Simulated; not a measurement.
**SiC (6H silicon carbide): the structure under pressure**

The task, for SiC (6H silicon carbide): follow the structure under pressure.

Computed with an electronic-structure code (DFT r2SCAN, scalar-relativistic, plane waves, PAW, unless a step's input says otherwise).

**Experimental background.**

The hexagonal space group P6₃mc covers several stackings of SiC, so each value below belongs to the polytype named.

For 6H at 292 K, polarised infrared reflectance puts the E1(TO) mode at 797.5 cm⁻¹ and the LO mode for E ⊥ c at a wavelength of 10.26 µm [2]. The TO value is a one-oscillator fit to a gray crystal, with reflectance scaled to a 97% maximum; the colour is linked to impurities that should not affect the main band [2].

For E ∥ c, A1(TO) is fitted at 787.8 cm⁻¹; its position is hard to constrain but clearly below that for E ⊥ c [2]. The corresponding A1(LO) is 966.9 cm⁻¹ with one oscillator and 968.9 cm⁻¹ with four [2]. Compiled 6H dielectric constants along c are 10.03 (static) and 6.70 (high-frequency) [3]. Their ratio, about 1.5, matches the squared LO/TO frequency ratio; this is a consistency check rather than independent support, since static constants of SiC are commonly derived from phonon frequencies by this very relation.

The four-oscillator fit adds weak features at 836.0 (broad), 883.7 and 888.5 cm⁻¹; the source suggests that impurities are connected with the strength of the folded modes [2]. A synthetic moissanite gem shows a further weak mode at 970.0 cm⁻¹ for E ⊥ c, which the source finds consistent with zone folding [2].

Hard X-ray photoemission from n-type 4H wafers, through about 10 nm of annealed SiO₂ on the Si face, gives C 1s at 282.7 eV, alike for four annealing atmospheres [6]. For the N₂-annealed sample, Si 1s lies at 1840.5 ± 0.1 eV, and Si 2s at 151.8 and 151.9 ± 0.1 eV with 6 and 4 keV photons [6]. These energies depend on the Fermi level, so splittings compare better with theory than absolute positions.

Compiled 6H bond lengths are 1.886 Å (three bonds) and 1.894 Å (along the stacking axis) [7]. Compiled cyclotron-resonance masses for 6H are 0.66 ± 0.02 (perpendicular) and 1.85 ± 0.03 m₀ (parallel) for holes, and 0.48 ± 0.02 m₀ for electrons (perpendicular) [8].

The compiled 6H indirect gap, 3.02 eV, is labelled room temperature [4] but matches the known low-temperature excitonic gap. Zero-point motion and exciton binding both place such an edge below a static quasiparticle gap.

Raman lines of a natural 6H grain from siliceous breccia include A1(LO) at 963.0 ± 0.3 cm⁻¹, below both infrared results, and E2(TO) at 762.0 and 783.0 ± 0.3 cm⁻¹ [1]. The E2 lines are unusual, lying some 5 cm⁻¹ below their customary positions.

Several compiled values are doubtful. The 4H c axis of 10.053 Å [3] is roughly 0.3% short. The 6H expansion along a, 4.3 × 10⁻⁶ /K [5], is too high for room temperature, where about 3 × 10⁻⁶ /K is usual. The 4H exciton binding energy of 35 meV [9] compares with a usual 20 meV. The 6H "optical phonon energy" of 0.104 eV [10] falls between the zone-centre TO and LO energies and represents neither.

Sources

[1] "Insight into the structural, elastic and electronic properties of a new orthorhombic 6O-SiC polytype" (2020, doi:10.1038/s41598-020-64415-4)
[2] "Optical properties of silicon carbide for astrophysical applications I. New laboratory infrared reflectance spectra and optical constants" (2008, arXiv:0803.1210)
[3] a printed reference work, on basic parameters of silicon carbide polytypes
[4] a printed reference work, on semiconductor band gaps, excitons and lattice parameters
[5] a printed reference work, on material properties of III-nitride semiconductors and SiC
[6] "Effects of nitridation on SiC/SiO$_2$ structures studied by hard X-ray photoelectron spectroscopy" (2019, arXiv:1912.06592)
[7] a printed reference work, on structural, mechanical and thermal properties of silicon carbide polytypes
[8] a printed reference work, on effective masses and transport in group IV semiconductors
[9] a printed reference work, on zinc oxide ultraviolet photodetectors and wide-gap semiconductors
[10] a printed reference work, on MESFET devices and semiconductor material properties

The values used for the comparison:

A printed reference work, textbook reports, for a bulk crystal of SiC at 300 K: lattice constant a 3.0806 Å; lattice constant c 15.1173 Å.

How close the calculation comes is told below.

### Step 1. The structure to begin with

The structure is hexagonal, space group P6_3mc (No. 186). Conventional cell: a = 3.080 Å, b = 3.080 Å, c = 15.120 Å, α = 90.00°, β = 90.00°, γ = 120.00°. Around Si (site symmetry 3m) lie 4 C at 1.89 Å. C (site symmetry 3m) is surrounded by 4 Si at 1.89 Å.

As a file:

```cif
data_structure
_symmetry_space_group_name_H-M 'P 1'
_symmetry_Int_Tables_number 1
_cell_length_a 3.0800
_cell_length_b 3.0800
_cell_length_c 15.1200
_cell_angle_alpha 90.000
_cell_angle_beta 90.000
_cell_angle_gamma 120.000
_cell_volume 124.22
loop_
_atom_site_label
_atom_site_type_symbol
_atom_site_fract_x
_atom_site_fract_y
_atom_site_fract_z
_atom_site_occupancy
Si1 Si 0.00000 0.00000 0.00000 1
C1 C 0.00000 0.00000 0.12500 1
Si2 Si 0.33333 0.66667 0.16667 1
C2 C 0.33333 0.66667 0.29167 1
Si3 Si 0.66667 0.33333 0.33333 1
C3 C 0.66667 0.33333 0.45833 1
Si4 Si 0.00000 0.00000 0.50000 1
C4 C 0.00000 0.00000 0.62500 1
Si5 Si 0.66667 0.33333 0.66667 1
C5 C 0.66667 0.33333 0.79167 1
Si6 Si 0.33333 0.66667 0.83333 1
C6 C 0.33333 0.66667 0.95833 1
```

### Step 2. Relaxing cell and atoms: SiC (6H silicon carbide), no spin

Contents of input.yaml:

```yaml
crystal:
  lattice:
    - [3.08, 0.0, 0.0]
    - [-1.54, 2.6673582437, 0.0]
    - [0.0, 0.0, 15.12]
  atoms:
    - { symbol: Si, position: [0.0, 0.0, 0.0] }
    - { symbol: C, position: [0.0, 0.0, 0.125] }
    - { symbol: Si, position: [0.3333333333, 0.6666666667, 0.1666666667] }
    - { symbol: C, position: [0.3333333333, 0.6666666667, 0.2916666667] }
    - { symbol: Si, position: [0.6666666667, 0.3333333333, 0.3333333333] }
    - { symbol: C, position: [0.6666666667, 0.3333333333, 0.4583333333] }
    - { symbol: Si, position: [0.0, 0.0, 0.5] }
    - { symbol: C, position: [0.0, 0.0, 0.625] }
    - { symbol: Si, position: [0.6666666667, 0.3333333333, 0.6666666667] }
    - { symbol: C, position: [0.6666666667, 0.3333333333, 0.7916666667] }
    - { symbol: Si, position: [0.3333333333, 0.6666666667, 0.8333333333] }
    - { symbol: C, position: [0.3333333333, 0.6666666667, 0.9583333333] }
scf:
  occupations: { method: fixed }
output:
  forces: true
  stress: true
  eigenvalues: true
  write_density: true
  write_potential: true
  elf: true
  volumetric_format: npy
hamiltonian:
  xc: r2scan
kpoints:
  mp_grid: { grid: [8, 8, 2] }
basis:
  ecutwfc: 600
relax:
  f_tol: 0.002
  max_steps: 60
  cell: { stress_tol: 0.05 }
```

Run with:

```bash
> dft run input.yaml --threads 4 --pin off --max-ram 9216MiB --backend cpu --events-out ev --progress --plain --runs-dir out
```

Log:

```text
Warning: RAYON_NUM_THREADS=4 ignored (pool sized by the plan → 4); use --threads N
Engine: dft, x86_64-unknown-linux-gnu
Pseudopotentials: kind: paw
Pseudopotential: Si, paw, valence charge 4, recommended cutoff 500 eV (meta_gga), Si.paw
Pseudopotential: C, paw, valence charge 4, recommended cutoff 500 eV (meta_gga), C.paw
Functional definition: r2SCAN
  parameter k0 = 0.174
  parameter k1 = 0.065
  parameter a1 = 4.9479
  exchange = r2scan_x(k0 = k0, k1 = k1, a1 = a1)
  correlation = r2scan_c
Crystal: 12 atoms, lattice volume = 124.218 Å³
Basis set: ecut = 600 eV, 4141 PW (Γ), exchange–correlation on 100×100×500 points (64 copies of the dense FFT grid, shifted against one another)
Bands: 36, of which v1, the nominal top of the filled ones, is band 24 counted from 1 (23 counted from 0)
Symmetry: 12 space group operations
Space group: P63mc (ITA 186), of the structure as read, at distance tolerance 5.0e-5 Å
k-points: 20 of 128
Non-local potential: Si, projectors of the file, l = 0: 2, l = 1: 2, l = 2: 2
Non-local potential: C, projectors of the file, l = 0: 2, l = 1: 2, l = 2: 1
PAW form: soft (Blöchl's): semilocal exchange-correlation on the pseudo side does not see the compensation charge
PAW frozen core: Si, regenerated for the run's functional (the file was generated under x = pbe(κ = 0.804, μ = 0.2195149727645171), c = pbe(β = 0.06672455060314922))
PAW frozen core: C, regenerated for the run's functional (the file was generated under x = pbe(κ = 0.804, μ = 0.2195149727645171), c = pbe(β = 0.06672455060314922))
PAW one-centre angular grid: Si, 302 points (default); XC on 160 Gauss nodes
PAW one-centre angular grid: C, 302 points (default); XC on 239 of its mesh's 2573 points in the sphere
Initial density: superposition of atomic densities (neutral atoms: chi_scale 0, normalization atom), corrected by the library's trained network
Initial wavefunctions: pseudopotential atomic-orbital guess
Functional: x = r2scan, c = r2scan; τ floored in thin density (d = 2e-4 eV/Å³)
SCF iter   1: F=—  HF=-5347.746045 eV  |F-HF|=—  |Δ(HF+E_count)|=         —  Δρ=5.94e-3  dr2=2.88e-2  dr2_τ=1.16e0  ethr=1.77e-3  ⟨swp⟩=5.2  Hψ=3034  notcnv=0  defer=198
preconditioner: auto → none  [insulator: Δε(μ)=2.327 eV  Ē_g=12.812 eV  n_scr=10 (ndim 8)  ℏωp=23.1 eV  f_vac=0.000  ε∞_Penn≈4.2]
SCF iter   2: F=—  HF=-5348.010698 eV  |F-HF|=—  |Δ(HF+E_count)|=   2.65e-1  Δρ=4.07e-3  dr2=1.10e-2  dr2_τ=2.20e-4  ethr=6.00e-5  ⟨swp⟩=3.0  Hψ=1442  notcnv=0  defer=200
SCF iter   3: F=—  HF=-5348.011967 eV  |F-HF|=—  |Δ(HF+E_count)|=   1.27e-3  Δρ=1.44e-3  dr2=7.60e-3  dr2_τ=2.13e-4  ethr=2.28e-5  ⟨swp⟩=3.0  Hψ=1074  notcnv=0  defer=200
SCF iter   4: F=—  HF=-5348.010654 eV  |F-HF|=—  |Δ(HF+E_count)|=   1.31e-3  Δρ=5.15e-4  dr2=1.09e-3  dr2_τ=2.90e-5  ethr=1.58e-5  ⟨swp⟩=3.1  Hψ=985  notcnv=0  defer=200
SCF iter   5: F=—  HF=-5348.010445 eV  |F-HF|=—  |Δ(HF+E_count)|=   2.08e-4  Δρ=1.21e-4  dr2=2.07e-5  dr2_τ=1.97e-6  ethr=2.28e-6  ⟨swp⟩=2.2  Hψ=925  notcnv=0  defer=200
SCF iter   6: F=—  HF=-5348.010407 eV  |F-HF|=—  |Δ(HF+E_count)|=   3.86e-5  Δρ=4.28e-5  dr2=1.06e-6  dr2_τ=7.21e-8  ethr=4.31e-8  ⟨swp⟩=2.3  Hψ=1113  notcnv=0  defer=155
SCF iter   7: F=—  HF=-5348.010407 eV  |F-HF|=—  |Δ(HF+E_count)|=   6.02e-7  Δρ=1.25e-5  dr2=2.17e-7  dr2_τ=8.25e-9  ethr=2.20e-9  ⟨swp⟩=2.4  Hψ=1000  notcnv=0  defer=155
SCF iter   8: F=-5348.010407 eV  HF=-5348.010407 eV  |F-HF|=5.82e-9  |Δ(HF+E_count)|=   3.28e-9  Δρ=5.54e-6  dr2=2.27e-8  dr2_τ=3.97e-10  ethr=2.08e-10  ⟨swp⟩=18.4  Hψ=6242  notcnv=0
SCF 1 converged in 8 iterations: F = -5348.010407 eV  dr2 = 2.27e-8
relax step   1: F+E_penalty+E_count = -5348.01040711 eV  Δ(F+E_penalty+E_count) = +0.000e0 eV  max|allowed force component| = 1.305e-1 eV/Å  Δτ_max = 0.0000 Å  P = -0.430 GPa  Ω = 124.218 Å³  (8 SCF iters, dr2 threshold 1.00e-7 eV, accepted)
[... 11 lines left out ...]
relax step   2: F+E_penalty+E_count = -5348.01144417 eV  Δ(F+E_penalty+E_count) = -1.037e-3 eV  max|allowed force component| = 4.739e-2 eV/Å  Δτ_max = 0.0035 Å  P = -0.194 GPa  Ω = 124.088 Å³  energy of the carried Pulay correction = +4.146e-5 eV  (5 SCF iters, dr2 threshold 1.06e-6 eV, accepted)
[... 9 lines left out ...]
relax step   3: F+E_penalty+E_count = -5348.01167474 eV  Δ(F+E_penalty+E_count) = -2.306e-4 eV  max|allowed force component| = 1.309e-2 eV/Å  Δτ_max = 0.0012 Å  P = -0.000 GPa  Ω = 123.983 Å³  energy of the carried Pulay correction = +7.503e-5 eV  (5 SCF iters, dr2 threshold 2.29e-7 eV, accepted)
[... 8 lines left out ...]
relax step   4: F+E_penalty+E_count = -5348.01168426 eV  Δ(F+E_penalty+E_count) = -9.528e-6 eV  max|allowed force component| = 2.748e-3 eV/Å  Δτ_max = 0.0003 Å  P = +0.007 GPa  Ω = 123.979 Å³  energy of the carried Pulay correction = +7.626e-5 eV  (4 SCF iters, dr2 threshold 1.07e-8 eV, accepted)
[... 7 lines left out ...]
relax step   5: F+E_penalty+E_count = -5348.01168392 eV  Δ(F+E_penalty+E_count) = +3.402e-7 eV  max|allowed force component| = 9.567e-5 eV/Å  Δτ_max = 0.0001 Å  P = +0.000 GPa  Ω = 123.983 Å³  energy of the carried Pulay correction = +7.514e-5 eV  (5 SCF iters, accepted)
[... 8 lines left out ...]
relax step   6: F+E_penalty+E_count = -5348.01160979 eV  Δ(F+E_penalty+E_count) = +7.413e-5 eV  max|allowed force component| = 9.547e-5 eV/Å  Δτ_max = 0.0000 Å  P = +0.000 GPa  Ω = 123.983 Å³  stress off target by 6.98e-4 GPa  SCF on the basis re-selected at this cell (its energy is not comparable with the rows above)  (3 SCF iters)
basis re-selected at this cell: Δ(F+E_penalty+E_count) = +7.413e-5 eV, ΔP = -0.000 GPa vs the last step (what re-selecting the basis moved, of the pressure what is left beyond the Pulay correction that the steps carried, after the strain that the cell walked since its last selection, with what the two solves' SCF thresholds leave and, on support functions, any second-order correction that the steps lacked; it is no measure of the basis error at this ecutwfc). This SCF's stress stands 6.98e-4 GPa from its target on what of the cell is left free (relax.cell.stress_tol is 5.00e-2 GPa) and its largest allowed force component is 9.55e-5 eV/Å (relax.f_tol is 2.00e-3 eV/Å): within both
SCF converged after 3 iterations
Free energy (F): -5348.011610 eV
Harris-Foulkes:  -5348.011610 eV  (|F-HF|=6.99e-10)
Internal energy: -5348.011610 eV  (E = F + TS)
E sigma→0 (E₀):  -5348.011610 eV
Fermi energy:    9.426520 eV
--- Per-component energies (eV) ---
  E_band       = 153.454385
  E_kinetic    = 816.469779
  E_local      = -622.921334  (includes V_loc(G=0)·N_el)
  E_nonlocal   = 302.044017
  E_hartree    = 195.616742
  E_xc         = -608.252874
  E_vxc        = -711.993587  (∫ρ·V_xc dr)
  E_paw        = -3721.710279  (= ΣΔE_a)
  E_vpaw       = -54.808070  (= ΣTr[D̂ρ^β])
  E_aug_tail   = 0.000016  (compensation charges beyond the density's cutoff)
  E_vtau       = 33.430128  (kinetic-family band-sum trace: ∫τ·v_τ [+ j·A + Jᵃ·Aᵃ] dr)
  E_ewald      = -1708.650436
  E_core_change = -0.607240  (= ΣΔE_core)
  E_smearing   = -0.000000  (= −TS)
  E_closure    = -0.000000  (closes the sum)
  Σ components = -5348.011610   (vs F -5348.011610, Δ=0.00e0)
--- Forces (eV/Å), atoms counted from 1 ---
  atom   1  Si    -0.00000000    -0.00000000    -0.00008782
  atom   2  C     -0.00000000    -0.00000000     0.00005747
  atom   3  Si     0.00000000     0.00000000    -0.00004665
  atom   4  C     -0.00000000    -0.00000000     0.00009603
  atom   5  Si     0.00000000     0.00000000    -0.00006676
  atom   6  C      0.00000000    -0.00000000     0.00005111
  atom   7  Si     0.00000000     0.00000000    -0.00008782
  atom   8  C     -0.00000000     0.00000000     0.00005747
  atom   9  Si     0.00000000    -0.00000000    -0.00004665
  atom  10  C     -0.00000000     0.00000000     0.00009603
  atom  11  Si     0.00000000    -0.00000000    -0.00006676
  atom  12  C     -0.00000000     0.00000000     0.00005111
  max |Σ_I F_I| component: 6.74e-6 eV/Å
--- Stress (GPa, compression-positive) ---
       -0.000049      -0.000000      -0.000000
        0.000000      -0.000049      -0.000000
       -0.000000      -0.000000       0.000698
  P = ⅓ Tr σ = 0.0002 GPa (0.002 kbar)
--- Band table (eV; the first three rows and the last of 20) ---
  k-point 0: bands = ["-6.8197", "-6.2788", "-6.2424", "-4.7042", "-4.6728", "-3.1888", "0.5454", "2.9258", "2.9697", "6.8962", "6.9269", "8.2233", "8.2233", "8.4202", "8.4202", "8.5340", "8.5340", "9.0254", "9.0254", "9.1111", "9.1111", "9.3912", "9.4265", "9.4265", "15.1686", "15.3461", "15.7529", "16.2704", "16.3119", "16.6888", "16.8724", "16.8724", "17.1186", "17.1186", "17.3497", "17.4199"]
[... 3 lines left out ...]
--- Relaxed structure (5 steps of the walk, 5 accepted, 1 SCFs on fresh bases) ---
  F+E_penalty+E_count = -5348.01160979 eV   max|allowed force component| = 9.547e-5 eV/Å   (the final SCF, on the basis selected at the relaxed cell)
  cell:  # Å, volume = 123.9827 Å³
    - [3.0784853153822778, 5.605459219329129e-20, -1.9269403745656464e-33]
    - [-1.5392426576911389, 2.6660464882984023, 1.0149492407312063e-33]
    - [-9.45952547506255e-33, 2.9181055450064416e-34, 15.106232373316667]
  atoms:
    - { symbol: Si, position: [-3.3914934056252405e-33, -4.0594495161798456e-33, -3.80871486228946e-5] }
    - { symbol: C, position: [-3.847055177040036e-33, -4.637078696347728e-33, 0.12531931559776896] }
    - { symbol: Si, position: [0.3333333333333333, 0.6666666666666666, 0.16669656169673816] }
    - { symbol: C, position: [0.3333333333333333, 0.6666666666666666, 0.29168682213879843] }
    - { symbol: Si, position: [0.6666666666666666, 0.3333333333333333, 0.3331794677632413] }
    - { symbol: C, position: [0.6666666666666666, 0.3333333333333333, 0.45815591995207605] }
    - { symbol: Si, position: [2.6769449140272004e-33, 4.075494771184511e-33, 0.4999619128513771] }
    - { symbol: C, position: [4.084854008413137e-33, 4.556852421324412e-33, 0.6253193155977689] }
    - { symbol: Si, position: [0.6666666666666666, 0.3333333333333333, 0.6666965616967382] }
    - { symbol: C, position: [0.6666666666666666, 0.3333333333333333, 0.7916868221387986] }
    - { symbol: Si, position: [0.3333333333333333, 0.6666666666666666, 0.8331794677632411] }
    - { symbol: C, position: [0.3333333333333333, 0.6666666666666666, 0.958155919952076] }
```

Run time: 32 s. Hardware: 4 threads of Intel Xeon Platinum 8259CL at 2.50GHz (Skylake/Cascade Lake), shared host; peak memory 0.81 GiB.

Step by step:

| step | E - E(step 1) (eV/cell) | largest force component (eV/Å) | pressure (GPa) | volume (Å³) |
| --- | --- | --- | --- | --- |
| 1 | 0.0000 | 0.1305 | -0.43 | 124.22 |
| 2 | -0.0010 | 0.0474 | -0.19 | 124.09 |
| 3 | -0.0013 | 0.0131 | 0.00 | 123.98 |
| 4 | -0.0013 | 0.0027 | 0.01 | 123.98 |
| 5 | -0.0013 | 0.0001 | 0.00 | 123.98 |
| 6 | -0.0012 | 0.0001 | 0.00 | 123.98 |

Step 1 is the start. Step 6 repeats the geometry before it on a plane-wave basis chosen anew for that cell, so its energy need not be comparable with the rows above.

|  | before | after | change |
| --- | --- | --- | --- |
| a (Å) | 3.080 | 3.078 | 0.0 % |
| b (Å) | 3.080 | 3.078 | 0.0 % |
| c (Å) | 15.120 | 15.106 | -0.1 % |
| volume (Å³/atom) | 10.35 | 10.33 | -0.2 % |
| shortest distance (Å) | 1.887 | 1.884 | -0.1 % |
| space group (0.01 Å) | P6_3mc | P6_3mc | same |

The run keeps the 12 symmetry operations of the start, so it could not have lowered the symmetry.

Density in a lattice plane of the grid's cell (edges 3.08 and 15.11 Å, at 0.000 of the third edge), which holds Si and C.

Ten even steps from ' ' (0.04 e/Å³) to '@' (1.73 e/Å³):
```
....::::::..
      ..    
    ..::..  
    ::++::  
    ......  
............
@@**::..::**
@@**..  ..**
--::      ::
  ..::..::..
....::::::..
      ..    
    ..::..  
    ::++::  
    ......  
............
@@**::..::**
@@**..  ..**
--::      ::
  ..::..::..
```
Columns run along the first of these edges and rows up along the second, over one cell in 6 and 20 even steps from the bottom left corner. Atoms in the plane (fractional): Si at (1.00, 1.00), C at (1.00, 0.13), Si at (0.00, 0.50), C at (0.00, 0.63).

ELF in the same plane.

Ten even steps from ' ' (0.01) to '@' (0.92):
```
..++##**##++
  ..--==--..
  ..++##++..
  ::%%@@%%::
    ==##==  
==----::----
--%%%%--%%%%
++##**..**##
@@##::  ::##
**--%%##%%--
..++##**##++
  ..--==--..
  ..++##++..
  ::%%@@%%::
    ==##==  
==----::----
--%%%%--%%%%
++##**..**##
@@##::  ::##
**--%%##%%--
```
Columns run along the first of these edges and rows up along the second, over one cell in 6 and 20 even steps from the bottom left corner. Atoms in the plane (fractional): Si at (1.00, 1.00), C at (1.00, 0.13), Si at (0.00, 0.50), C at (0.00, 0.63).

Both are smooth fields of the valence electrons: close to the nuclei they are not physical.

Maxima of ELF outside the ion cores: 0.93 on the C–Si line, 0.9 Å from C.

[end of part 1 of 4]
